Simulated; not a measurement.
# As on a Ga site in GaAs

Aim: make an As on a Ga site in a supercell of 54 atoms of GaAs, relax it, in the charges +1, 0, and find its formation energy, moment and surroundings.

Program: an electronic-structure code. Level of theory: DFT LDA, scalar-relativistic, plane waves, PAW. These are calculated values, not measurements.

**The experiment to reproduce.**

From a printed reference work, textbook, for a bulk crystal of GaAs at 298 K: lattice constant a 5.65325 ± 0.00002 Å.

The results are compared with them further down.

## (1) The system as given

It takes space group F-43m (No. 216, cubic). Conventional cell: a = 5.750 Å, b = 5.750 Å, c = 5.750 Å, α = 90.00°, β = 90.00°, γ = 90.00°. Ga (site symmetry -43m) has 4 As at 2.49 Å as nearest neighbours. As (site symmetry -43m) has 4 Ga at 2.49 Å as nearest neighbours.

As a file:

```
CELL_PARAMETERS angstrom
0.00000 2.87509 2.87509
2.87509 0.00000 2.87509
2.87509 2.87509 0.00000
ATOMIC_POSITIONS crystal
Ga 0.00000 0.00000 0.00000
As 0.75000 0.75000 0.75000
```

Source of the structure: the Materials Project (structure only).

## (2) Quick check of gap, pressure and forces

The input, input.yaml:

```yaml
crystal:
  lattice:
    - [0.0, 2.87509105, 2.87509105]
    - [2.87509105, 0.0, 2.87509105]
    - [2.87509105, 2.87509105, 0.0]
  atoms:
    - { symbol: Ga, position: [0.0, 0.0, 0.0] }
    - { symbol: As, position: [0.75, 0.75, 0.75] }
basis:
  ecutwfc: 420
kpoints:
  mp_grid: { grid: [6, 6, 6] }
hamiltonian:
  xc: lda
scf:
  occupations: { method: gaussian, width: 0.1 }
output:
  forces: true
  stress: true
  eigenvalues: true
```

Command:

```console
$ dft run input.yaml --threads 8 --pin off --max-ram 20480MiB --backend cpu --events-out ev --progress --plain --runs-dir out
```

Output (excerpt; [...] marks lines left out):

```text
Warning: RAYON_NUM_THREADS=8 ignored (pool sized by the plan → 8); use --threads N
[...]
Pseudopotentials: kind: paw
Pseudopotential: Ga, paw, valence charge 13, recommended cutoff 420 eV (normal), Ga.paw
Pseudopotential: As, paw, valence charge 15, recommended cutoff 420 eV (normal), As.paw
Functional definition: SPW92
[...]
Crystal: 2 atoms, lattice volume = 47.532 Å³
Basis set: ecut = 420 eV, 941 PW (Γ)
Bands: 18, of which v1, the nominal top of the filled ones, is band 14 counted from 1 (13 counted from 0)
Symmetry: 24 space group operations
Space group: F-43m (ITA 216), of the structure as read, at distance tolerance 3.6e-5 Å
k-points: 16 of 216 (time reversal used)
[...]
SCF converged after 6 iterations
Free energy (F): -8481.213051 eV
[...]
E sigma→0 (E₀):  -8481.212671 eV
Entropy (-TS):   -0.000761 eV (-0.381 meV/atom)
Fermi energy:    7.242201 eV
[...]
--- Forces (eV/Å), atoms counted from 1 ---
  atom   1  Ga    -0.00000000     0.00000000     0.00000000
  atom   2  As     0.00000000    -0.00000000    -0.00000000
[...]
--- Stress (GPa, compression-positive) ---
       -4.667359       0.000000       0.000000
       -0.000000      -4.667359       0.000000
       -0.000000       0.000000      -4.667359
  P = ⅓ Tr σ = -4.6674 GPa (-46.674 kbar)
--- Band table (eV; the first three rows and the last of 16) ---
  k-point 0: bands = ["-28.0251", "-28.0251", "-28.0251", "-28.0168", "-28.0168", "-7.6140", "-7.6140", "-7.6140", "-7.5477", "-7.5477", "-5.2243", "7.1205", "7.2090", "7.2090", "7.2090", "10.8719", "10.8719", "10.8719"]
[...]
```

It took 0.33 s on 8 threads of Intel Xeon Platinum 8488C (Sapphire Rapids), shared host; peak memory 0.41 GiB.

Read-out: pressure -4.7 GPa, largest force 0.00 eV/Å, gap on this mesh none (metal). By this gap the next run takes a mesh of 12×12×12.

## (3) Relaxing cell and atoms

Changes to input.yaml since step 2:

```diff
@@ -11,3 +11,3 @@
 kpoints:
-  mp_grid: { grid: [6, 6, 6] }
+  mp_grid: { grid: [12, 12, 12] }
 hamiltonian:
@@ -20 +20,6 @@
   eigenvalues: true
+relax:
+  adjacent_minimum: "off"
+  f_tol: 0.005
+  max_steps: 80
+  cell: { stress_tol: 0.05 }
```

Command:

```console
$ dft run input.yaml --threads 8 --pin off --max-ram 20480MiB --backend cpu --events-out ev --progress --plain --runs-dir out
```

Output:

```text
Warning: RAYON_NUM_THREADS=8 ignored (pool sized by the plan → 8); use --threads N
Engine: dft, x86_64-unknown-linux-gnu
Pseudopotentials: kind: paw
Pseudopotential: Ga, paw, valence charge 13, recommended cutoff 420 eV (normal), Ga.paw
Pseudopotential: As, paw, valence charge 15, recommended cutoff 420 eV (normal), As.paw
Functional definition: SPW92
  exchange = slater_x
  correlation = pw_c
Crystal: 2 atoms, lattice volume = 47.532 Å³
Basis set: ecut = 420 eV, 941 PW (Γ)
Bands: 18, of which v1, the nominal top of the filled ones, is band 14 counted from 1 (13 counted from 0)
Symmetry: 24 space group operations
Space group: F-43m (ITA 216), of the structure as read, at distance tolerance 3.6e-5 Å
k-points: 72 of 1728 (time reversal used)
Non-local potential: Ga, projectors of the file, l = 0: 2, l = 1: 2, l = 2: 3, l = 3: 1
Non-local potential: As, projectors of the file, l = 0: 2, l = 1: 2, l = 2: 3, l = 3: 1
PAW form: soft (Blöchl's): semilocal exchange-correlation on the pseudo side does not see the compensation charge
PAW frozen core: Ga, regenerated for the run's functional, and the local potential with it (the file was generated under x = pbe(κ = 0.804, μ = 0.2195149727645171), c = pbe(β = 0.06672455060314922))
PAW frozen core: As, regenerated for the run's functional, and the local potential with it (the file was generated under x = pbe(κ = 0.804, μ = 0.2195149727645171), c = pbe(β = 0.06672455060314922))
PAW one-centre angular grid: Ga, 590 points (default); XC on 64 Gauss nodes
PAW one-centre angular grid: As, 590 points (default); XC on 64 Gauss nodes
Initial density: superposition of atomic densities (neutral atoms: chi_scale 0, normalization atom), corrected by the library's trained network
Initial wavefunctions: pseudopotential atomic-orbital guess
Functional: x = slater, c = lda
SCF iter   1: F=—  HF=-8481.243874 eV  |F-HF|=—  |Δ(HF+E_count)|=         —  Δρ=5.30e-3  dr2=9.72e-3  ethr=1.77e-3  ⟨swp⟩=5.3  Hψ=6030  notcnv=0
preconditioner: auto → none  [insulator: Δε(μ)=0.676 eV  Ē_g=15.226 eV  σ=0.100 eV  W_gap=0.77  n_scr=14 (ndim 8)  ℏωp=22.9 eV  f_vac=0.105  D(μ)=0.03/eV (n_scr^D=0)  ε∞_Penn≈3.3]
SCF iter   2: F=—  HF=-8481.240563 eV  |F-HF|=—  |Δ(HF+E_count)|=   3.31e-3  Δρ=2.58e-3  dr2=1.31e-3  ethr=3.47e-5  ⟨swp⟩=2.2  Hψ=2557  notcnv=0
SCF iter   3: F=—  HF=-8481.240445 eV  |F-HF|=—  |Δ(HF+E_count)|=   1.18e-4  Δρ=8.04e-4  dr2=2.37e-4  ethr=4.69e-6  ⟨swp⟩=2.0  Hψ=1930  notcnv=0
SCF iter   4: F=—  HF=-8481.240372 eV  |F-HF|=—  |Δ(HF+E_count)|=   7.32e-5  Δρ=2.70e-4  dr2=1.53e-5  ethr=8.46e-7  ⟨swp⟩=2.0  Hψ=1943  notcnv=0
SCF iter   5: F=—  HF=-8481.240371 eV  |F-HF|=—  |Δ(HF+E_count)|=   1.37e-6  Δρ=2.01e-5  dr2=1.04e-7  ethr=5.46e-8  ⟨swp⟩=2.0  Hψ=1798  notcnv=0
SCF iter   6: F=-8481.240371 eV  HF=-8481.240371 eV  |F-HF|=2.54e-8  |Δ(HF+E_count)|=   4.36e-9  Δρ=7.24e-6  dr2=1.32e-8  ethr=3.57e-10  ⟨swp⟩=5.0  Hψ=5827  notcnv=0
SCF 1 converged in 6 iterations: F = -8481.240371 eV  dr2 = 1.32e-8
relax step   1: F+E_penalty+E_count = -8481.24037065 eV  Δ(F+E_penalty+E_count) = +0.000e0 eV  max|allowed force component| = 9.252e-17 eV/Å  Δτ_max = 0.0000 Å  P = -4.782 GPa  Ω = 47.532 Å³  (6 SCF iters, dr2 threshold 1.00e-7 eV, accepted)
[... 13 lines left out ...]
relax step   2: F+E_penalty+E_count = -8481.29692325 eV  Δ(F+E_penalty+E_count) = -5.655e-2 eV  max|allowed force component| = 3.032e-17 eV/Å  Δτ_max = 0.0000 Å  P = -0.765 GPa  Ω = 44.449 Å³  energy of the carried Pulay correction = +5.232e-4 eV  (6 SCF iters, dr2 threshold 2.00e-7 eV, accepted)
[... 17 lines left out ...]
relax step   4: F+E_penalty+E_count = -8481.29813170 eV  Δ(F+E_penalty+E_count) = -1.650e-5 eV  max|allowed force component| = 2.902e-17 eV/Å  Δτ_max = 0.0000 Å  P = -0.003 GPa  Ω = 43.984 Å³  energy of the carried Pulay correction = +6.052e-4 eV  (3 SCF iters, dr2 threshold 4.14e-8 eV, accepted)
[... 10 lines left out ...]
relax step   5: F+E_penalty+E_count = -8481.29756328 eV  Δ(F+E_penalty+E_count) = +5.684e-4 eV  max|allowed force component| = 3.336e-17 eV/Å  Δτ_max = 0.0000 Å  P = -0.006 GPa  Ω = 43.984 Å³  stress off target by 5.66e-3 GPa  SCF on the basis re-selected at this cell (its energy is not comparable with the rows above)  (6 SCF iters)
[... 1 line left out ...]
SCF converged after 6 iterations
Free energy (F): -8481.297563 eV
Harris-Foulkes:  -8481.297563 eV  (|F-HF|=0.00e0)
Internal energy: -8481.297563 eV  (E = F + TS)
E sigma→0 (E₀):  -8481.297563 eV
Entropy (-TS):   -0.000000 eV (-0.000 meV/atom)
Fermi energy:    8.491611 eV
--- Per-component energies (eV) ---
  E_band       = -315.035910
  E_kinetic    = 220.937662
  E_local      = -3887.743076  (includes V_loc(G=0)·N_el)
  E_nonlocal   = -238.592239
  E_hartree    = 1958.217713
  E_xc         = -148.328585
  E_vxc        = -138.914597  (∫ρ·V_xc dr)
  E_paw        = -3666.630249  (= ΣΔE_a)
  E_vpaw       = -187.158934  (= ΣTr[D̂ρ^β])
  E_aug_tail   = -0.000107  (compensation charges beyond the density's cutoff)
  E_ewald      = -2722.962392
  E_core_change = 3.803710  (= ΣΔE_core)
  E_smearing   = -0.000000  (= −TS)
  E_closure    = -0.000000  (closes the sum)
  Σ components = -8481.297563   (vs F -8481.297563, Δ=0.00e0)
--- Forces (eV/Å), atoms counted from 1 ---
  atom   1  Ga    -0.00000000    -0.00000000     0.00000000
  atom   2  As     0.00000000     0.00000000    -0.00000000
  max |Σ_I F_I| component: 6.28e-17 eV/Å
--- Stress (GPa, compression-positive) ---
       -0.005658       0.000000       0.000000
        0.000000      -0.005658       0.000000
        0.000000       0.000000      -0.005658
  P = ⅓ Tr σ = -0.0057 GPa (-0.057 kbar)
--- Band table (eV; the first three rows and the last of 72) ---
  k-point 0: bands = ["-27.0886", "-27.0886", "-27.0886", "-27.0775", "-27.0775", "-6.7099", "-6.7099", "-6.7099", "-6.6250", "-6.6250", "-4.7399", "8.2379", "8.2379", "8.2379", "8.7242", "11.9334", "11.9334", "11.9334"]
  k-point 1: bands = ["-27.0886", "-27.0885", "-27.0885", "-27.0775", "-27.0775", "-6.7170", "-6.7081", "-6.7081", "-6.6252", "-6.6252", "-4.6549", "6.9846", "8.1186", "8.1186", "9.5834", "12.0872", "12.1085", "12.1085"]
  k-point 2: bands = ["-27.0885", "-27.0883", "-27.0883", "-27.0775", "-27.0775", "-6.7353", "-6.7034", "-6.7034", "-6.6253", "-6.6253", "-4.4074", "5.4494", "7.8399", "7.8399", "9.8334", "12.4977", "12.4977", "12.8979"]
  k-point 71: bands = ["-27.0883", "-27.0879", "-27.0866", "-27.0777", "-27.0768", "-6.8182", "-6.6758", "-6.6621", "-6.6368", "-6.6214", "-2.0660", "1.4370", "4.5555", "4.7462", "12.8914", "12.8993", "13.6262", "14.2068"]
--- Relaxed structure (4 steps of the walk, 4 accepted, 1 SCFs on fresh bases) ---
  F+E_penalty+E_count = -8481.29756328 eV   max|allowed force component| = 3.336e-17 eV/Å   (the final SCF, on the basis selected at the relaxed cell)
  cell:  # Å, volume = 43.9836 Å³
    - [1.1719355675659856e-33, 2.8016907855170685, 2.8016907855170685]
    - [2.8016907855170685, 8.458317574606678e-33, 2.8016907855170685]
    - [2.8016907855170685, 2.8016907855170685, 5.4520480751982814e-33]
  atoms:
    - { symbol: Ga, position: [6.642852330481878e-34, -6.419563176516101e-34, -7.31271979237921e-34] }
    - { symbol: As, position: [0.75, 0.75, 0.75] }
```

It took 4.9 s on 8 threads of Intel Xeon Platinum 8488C (Sapphire Rapids), shared host; peak memory 0.54 GiB.

Relaxation path:

```csv
step,E - E(step 1) (eV/cell),largest force component (eV/Å),pressure (GPa),volume (Å³)
1,0.0000,0.0000,-4.78,47.53
2,-0.0566,0.0000,-0.77,44.45
3,-0.0577,0.0000,0.13,43.91
4,-0.0578,0.0000,0.00,43.98
5,-0.0572,0.0000,-0.01,43.98
```

Step 1 is the start. Step 5 repeats the geometry before it on a plane-wave basis chosen anew for that cell, so its energy need not be comparable with the rows above.

Lengths and angles in the start's conventional setting:

|  | before | after | change |
| --- | --- | --- | --- |
| a (Å) | 5.750 | 5.603 | -2.6 % |
| b (Å) | 5.750 | 5.603 | -2.6 % |
| c (Å) | 5.750 | 5.603 | -2.6 % |
| volume (Å³/atom) | 23.77 | 21.99 | -7.5 % |
| shortest distance (Å) | 2.490 | 2.426 | -2.6 % |
| space group (0.01 Å) | F-43m | F-43m | same |

The run keeps the 24 symmetry operations of the start, so it could not have lowered the symmetry.

## (4) Second relaxation

The input, input.yaml:

```yaml
crystal:
  lattice:
    - [0.0, 2.8016907855, 2.8016907855]
    - [2.8016907855, 0.0, 2.8016907855]
    - [2.8016907855, 2.8016907855, 0.0]
  atoms:
    - { symbol: Ga, position: [0.0, 0.0, 0.0] }
    - { symbol: As, position: [0.75, 0.75, 0.75] }
basis:
  ecutwfc: 420
kpoints:
  mp_grid: { grid: [12, 12, 12] }
hamiltonian:
  xc: lda
scf:
  occupations: { method: gaussian, width: 0.02 }
output:
  forces: true
  stress: true
  eigenvalues: true
  write_density: true
  write_potential: true
  elf: true
  volumetric_format: npy
relax:
  adjacent_minimum: "off"
  f_tol: 0.005
  max_steps: 80
  cell: { stress_tol: 0.05 }
```

Command:

```console
$ dft run input.yaml --threads 8 --pin off --max-ram 20480MiB --backend cpu --events-out ev --progress --plain --runs-dir out
```

Output (excerpt; [...] marks lines left out):

```text
Warning: RAYON_NUM_THREADS=8 ignored (pool sized by the plan → 8); use --threads N
[...]
Pseudopotentials: kind: paw
Pseudopotential: Ga, paw, valence charge 13, recommended cutoff 420 eV (normal), Ga.paw
Pseudopotential: As, paw, valence charge 15, recommended cutoff 420 eV (normal), As.paw
Functional definition: SPW92
[...]
Crystal: 2 atoms, lattice volume = 43.984 Å³
Basis set: ecut = 420 eV, 869 PW (Γ)
[...]
--- Relaxed structure (1 steps of the walk, 1 accepted, 1 SCFs on fresh bases) ---
  F+E_penalty+E_count = -8481.29756326 eV   max|allowed force component| = 1.226e-16 eV/Å   (the final SCF, on the basis selected at the relaxed cell)
  cell:  # Å, volume = 43.9836 Å³
    - [0.0, 2.8016907855, 2.8016907855]
    - [2.8016907855, 0.0, 2.8016907855]
    - [2.8016907855, 2.8016907855, 0.0]
  atoms:
    - { symbol: Ga, position: [0.0, 0.0, 0.0] }
    - { symbol: As, position: [0.75, 0.75, 0.75] }
```

Wall time 1.5 s (8 threads of Intel Xeon Platinum 8488C (Sapphire Rapids), shared host); peak memory 0.51 GiB.

Step by step:

| step | energy from step 1 (eV/cell) | largest force component (eV/Å) | pressure (GPa) | volume (Å³) |
| --- | --- | --- | --- | --- |
| 1 | 0.0000 | 0.0000 | -0.01 | 43.98 |
| 2 | 0.0000 | 0.0000 | -0.01 | 43.98 |

Step 1 is the start. Step 2 repeats the geometry before it on a plane-wave basis chosen anew for that cell, so its energy need not be comparable with the rows above.

Lengths and angles in the start's conventional setting:

|  | before | after | change |
| --- | --- | --- | --- |
| a (Å) | 5.603 | 5.603 | 0.0 % |
| b (Å) | 5.603 | 5.603 | 0.0 % |
| c (Å) | 5.603 | 5.603 | 0.0 % |
| volume (Å³/atom) | 21.99 | 21.99 | 0.0 % |
| shortest distance (Å) | 2.426 | 2.426 | 0.0 % |
| space group (0.01 Å) | F-43m | F-43m | same |

Forces and stress were held to the start's 24 operations: a distortion of lower symmetry was not tested.

The maps below are laid out on this run's own conventional cell (a, b, c = 5.603, 5.603, 5.603 Å).

Density in a lattice plane of the grid's cell (edges 5.60 and 5.60 Å, at 0.000 of the third edge), which holds Ga.

Ten even steps from '0' (0.02 e/Å³) to '9' (52.22 e/Å³):
```
420000000000000000000002
000000000000000000000000
000000000000000000000000
000000000000000000000000
000000000000000000000000
000000000000000000000000
000000000000000000000000
000000000000000000000000
000000000002420000000000
000000000015951000000000
000000000002420000000000
000000000000000000000000
000000000000000000000000
000000000000000000000000
000000000000000000000000
000000000000000000000000
000000000000000000000000
000000000000000000000000
420000000000000000000002
951000000000000000000015
```
Columns run along the first of these edges and rows up along the second, over one cell in 24 and 20 even steps from the bottom left corner. Atoms in the plane (fractional): Ga at (0.00, 0.00), Ga at (0.50, 0.50).

ELF in the same plane.

Values, 12 rows by 12 columns:
```
0.08 0.19 0.31 0.34 0.15 0.05 0.02 0.05 0.15 0.34 0.31 0.19
0.26 0.31 0.47 0.47 0.31 0.15 0.09 0.15 0.31 0.47 0.47 0.31
0.26 0.34 0.47 0.51 0.47 0.34 0.26 0.34 0.47 0.50 0.47 0.34
0.09 0.15 0.31 0.47 0.47 0.31 0.26 0.31 0.47 0.47 0.31 0.15
0.02 0.05 0.15 0.34 0.31 0.19 0.08 0.19 0.31 0.34 0.15 0.05
0.01 0.02 0.09 0.26 0.26 0.08 0.50 0.08 0.26 0.26 0.09 0.02
0.02 0.05 0.15 0.34 0.31 0.19 0.08 0.19 0.31 0.34 0.15 0.05
0.09 0.15 0.31 0.47 0.47 0.31 0.26 0.31 0.47 0.47 0.31 0.15
0.26 0.34 0.47 0.50 0.47 0.34 0.26 0.34 0.47 0.51 0.47 0.34
0.26 0.31 0.47 0.47 0.31 0.15 0.09 0.15 0.31 0.47 0.47 0.31
0.08 0.19 0.31 0.34 0.15 0.05 0.02 0.05 0.15 0.34 0.31 0.19
0.50 0.08 0.26 0.26 0.09 0.02 0.01 0.02 0.09 0.26 0.26 0.08
```
Columns run along the first of these edges and rows up along the second, over one cell in 12 and 12 even steps from the bottom left corner. Atoms in the plane (fractional): Ga at (0.00, 0.00), Ga at (0.50, 0.50).

Both are smooth fields of the valence electrons: close to the nuclei they are not physical.

Outside the cores ELF peaks at 0.76 on the As–Ga line, 1.0 Å from As.

(Part 1 of 4 ends here.)
